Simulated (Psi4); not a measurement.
# HO2 (hydroperoxy) at U-r2SCAN/3-21G (sweep point 2)

What is the vertical doublet–quartet gap of HO2 (hydroperoxy) at U-r2SCAN/3-21G (sweep point 2)? 

The calculation is run with Psi4 1.11.

**What is known from experiment.**

Laser magnetic resonance on the gaseous radical gives the rotational constants. An early determination, taken from a reference work, has A = 20.358 ± 0.003 cm⁻¹, B = 1.1179 ± 0.0008 cm⁻¹ and C = 1.0567 ± 0.0005 cm⁻¹ [3].

Matrix-isolation spectroscopy gives the vibrational fundamentals. A reference work lists the O–H stretch at 3414 cm⁻¹, the bend at 1389 cm⁻¹ and the O–O stretch at 1101 cm⁻¹ [8]. Infrared spectra of carbon-doped solid argon at 10 K, irradiated with vacuum-ultraviolet light, show a band at 1388.5 cm⁻¹ that is assigned to HOO and labelled ν₁ [7]. Its position is that of the bend, usually numbered ν₂. The O–H stretch needs the most care in a comparison: a harmonic calculation on the free molecule should lie higher by roughly 250 cm⁻¹, mostly through anharmonicity, with a matrix shift of some 20 cm⁻¹ included.

Electron spectroscopy of the gas gives a vertical ionisation energy of 11.5 eV for the outermost valence shell [1]. Another reference work gives a first ionisation energy of 11.35 ± 0.01 eV [2]. The lower figure is what would be expected of an adiabatic threshold, so the two need not conflict.

Thermochemical compilations give the enthalpy of formation of the gas from the elements. One evaluation has 15.2 kJ/mol at 0 K and 12.3 kJ/mol at 298 K [4]. An older 298 K value of 13.8 ± 3.3 kJ/mol [6] agrees with the latter within its uncertainty, whereas another old value, 22.2 ± 8 kJ/mol [5], is too high. Zero-point motion raises the 0 K enthalpy by roughly 15 kJ/mol over a purely electronic reaction energy, because the radical holds more zero-point energy than the H₂ and O₂ from which it is formed.

Sources

[1] a printed reference work, on molecular photoionization in astrophysics and aeronomy
[2] a printed reference work, on ionisation energies of gas-phase atoms and small molecules
[3] a printed reference work, on laser magnetic resonance spectra of gaseous free radicals
[4] a printed reference work, on gas-phase enthalpies of formation of atmospheric species
[5] a printed reference work, on heats of formation of free radicals
[6] a printed reference work, on standard thermodynamic properties of minerals and gases
[7] "Laboratory experiments on the low temperature formation of carbonaceous grains in the ISM" (2017, arXiv:1710.08445)
[8] a printed reference work, on vibrational frequencies of small inorganic molecules

This is context; the session makes no direct comparison.

**1. The molecule**

HO2: 3 atoms, total charge 0, spin state doublet. As SMILES, `[O]O`. The shape is that of a PBE0-D4/def2-TZVP optimisation.

Bond lengths: O1–O2 1.309 Å, O2–H3 0.975 Å. Angles: O1–O2–H3 105.8°.

**2. A single-point energy at U-r2SCAN/3-21G (sweep point 2)**

input.dat

```
memory 1600 mb

molecule molecule1 {
  0 2
  O     -0.67113623     1.78002752    -0.16752422
  O     -0.46211363    -0.67916757    -0.32586437
  H      1.13324986    -1.10085995     0.49338859
  units au
  symmetry c1
}

set {
  basis 3-21G
  reference uks
  puream true
  scf_type pk
  dft_radial_points 99
  dft_spherical_points 590
  maxiter 100
}

energy("r2scan")
```

Command:

```
$ psi4 -n 1 input.dat output.dat
```

output.dat:

```text
[...]
  Running in c1 symmetry.
[...]
  Nuclear repulsion =   32.530556958490422
[...]
  Multiplicity = 2
[...]
  Nalpha       = 9
  Nbeta        = 8
[...]
    Number of basis functions: 20
[...]
   @UKS iter   1:  -149.95495833901114   -2.52854e-01   1.32672e-02 ADIIS/DIIS
[...]
   @UKS iter   9:  -149.98655826136391   -5.61300e-10   1.86584e-07 DIIS
[...]
   @S^2 Observed:                7.517477026E-01
[...]
    Orbital Energies [Eh]
    ---------------------
    Alpha Occupied:
       1A    -18.984053     2A    -18.925240     3A     -1.173980
       4A     -0.818510     5A     -0.511236     6A     -0.436698
       7A     -0.414565     8A     -0.229704     9A     -0.221376
    Alpha Virtual:
      10A      0.064107    11A      0.128169    12A      0.928767
      13A      1.286838    14A      1.347608    15A      1.424061
      16A      1.446562    17A      1.583081    18A      1.642421
      19A      2.399696    20A      2.870270
    Beta Occupied:
[...]
  @UKS Final Energy:  -149.98655826136391
   => Energetics <=
    Nuclear Repulsion Energy =             32.5305569584904219
    One-Electron Energy =                -270.7988035606126687
    Two-Electron Energy =                 105.6317740191880148
    DFT Exchange-Correlation Energy =     -17.3500856784296857
    Empirical Dispersion Energy =           0.0000000000000000
    VV10 Nonlocal Energy =                  0.0000000000000000
    Total Energy =                       -149.9865582613639106
[...]
 Multipole Moments:
 ------------------------------------------------------------------------------------
     Multipole            Electronic (a.u.)      Nuclear  (a.u.)        Total (a.u.)
 ------------------------------------------------------------------------------------
 L = 1.  Multiply by 2.5417464519 to convert [e a0] to [Debye]
 Dipole X            :         -0.0833907            0.8880226            0.8046319
 Dipole Y            :          0.2941144           -0.7976444           -0.5035300
 Dipole Z            :         -0.0000000           -0.0000000           -0.0000000
 Magnitude           :                                                    0.9491970
[...]
```

Wall time 8.7 s (1 thread of Intel Xeon at 2.70GHz, shared host); peak memory 0.43 GiB.

**3. The quartet, same level**

calc.inp

```
memory 1600 mb

molecule {
  0 4
  O     -0.67113623     1.78002752    -0.16752422
  O     -0.46211363    -0.67916757    -0.32586437
  H      1.13324986    -1.10085995     0.49338859
  units au
  symmetry c1
}

set {
  basis 3-21G
  reference uks
  puream true
  scf_type pk
  dft_radial_points 99
  dft_spherical_points 590
  maxiter 100
}

energy("r2scan")
print_variables()
```

Command:

```
$ psi4 calc.inp calc.out -n 1
```

calc.out:

```text
[...]
  Running in c1 symmetry.
[...]
  Nuclear repulsion =   32.530556958490422
[...]
  Multiplicity = 4
[...]
  Nalpha       = 10
  Nbeta        = 7
[...]
    Number of basis functions: 20
[...]
   @UKS iter   1:  -149.73446447476607   -3.23598e-02   1.29850e-02 DIIS/ADIIS
[...]
   @UKS iter   9:  -149.76370025856448   -8.06304e-09   2.50832e-07 DIIS
[...]
   @S^2 Observed:                3.756997694E+00
[...]
    Orbital Energies [Eh]
    ---------------------
    Alpha Occupied:
       1A    -19.019307     2A    -18.972532     3A     -1.216348
       4A     -0.878302     5A     -0.571161     6A     -0.492162
       7A     -0.482774     8A     -0.350011     9A     -0.284293
      10A     -0.003580
    Alpha Virtual:
      11A      0.065522    12A      0.905519    13A      1.247089
      14A      1.255059    15A      1.334760    16A      1.405657
      17A      1.509772    18A      1.590150    19A      2.316941
      20A      2.819905
[...]
  @UKS Final Energy:  -149.76370025856448
   => Energetics <=
    Nuclear Repulsion Energy =             32.5305569584904219
    One-Electron Energy =                -269.9956506336206417
    Two-Electron Energy =                 105.0413909840198841
    DFT Exchange-Correlation Energy =     -17.3399975674541444
    Empirical Dispersion Energy =           0.0000000000000000
    VV10 Nonlocal Energy =                  0.0000000000000000
    Total Energy =                       -149.7637002585644836
[...]
 Multipole Moments:
 ------------------------------------------------------------------------------------
     Multipole            Electronic (a.u.)      Nuclear  (a.u.)        Total (a.u.)
 ------------------------------------------------------------------------------------
 L = 1.  Multiply by 2.5417464519 to convert [e a0] to [Debye]
 Dipole X            :         -0.7945927            0.8880226            0.0934299
 Dipole Y            :          0.9306978           -0.7976444            0.1330533
 Dipole Z            :         -0.0000000           -0.0000000           -0.0000000
 Magnitude           :                                                    0.1625802
[...]
```

Wall time 9.3 s (1 thread of Intel Xeon at 2.70GHz, shared host); peak memory 0.43 GiB.

**4. What came out**

Level: U-r2SCAN/3-21G (sweep point 2).

| quantity | value |
| --- | --- |
| doublet: total energy | -149.98656 Eh |
| doublet: dipole moment | 2.41 D |
| doublet: HOMO energy (highest over α and β) | -5.39 eV |
| doublet: LUMO energy (lowest over α and β) | -3.21 eV |
| doublet: ⟨S²⟩ | 0.752 |
| quartet: total energy | -149.76370 Eh |
| quartet: dipole moment | 0.41 D |
| quartet: HOMO energy (highest over α and β) | -0.10 eV |
| quartet: ⟨S²⟩ | 3.757 |
| vertical energy of the quartet above the doublet | 6.064 eV |

In words: At this shape the quartet lies 6.06 eV (140 kcal/mol) above the doublet.
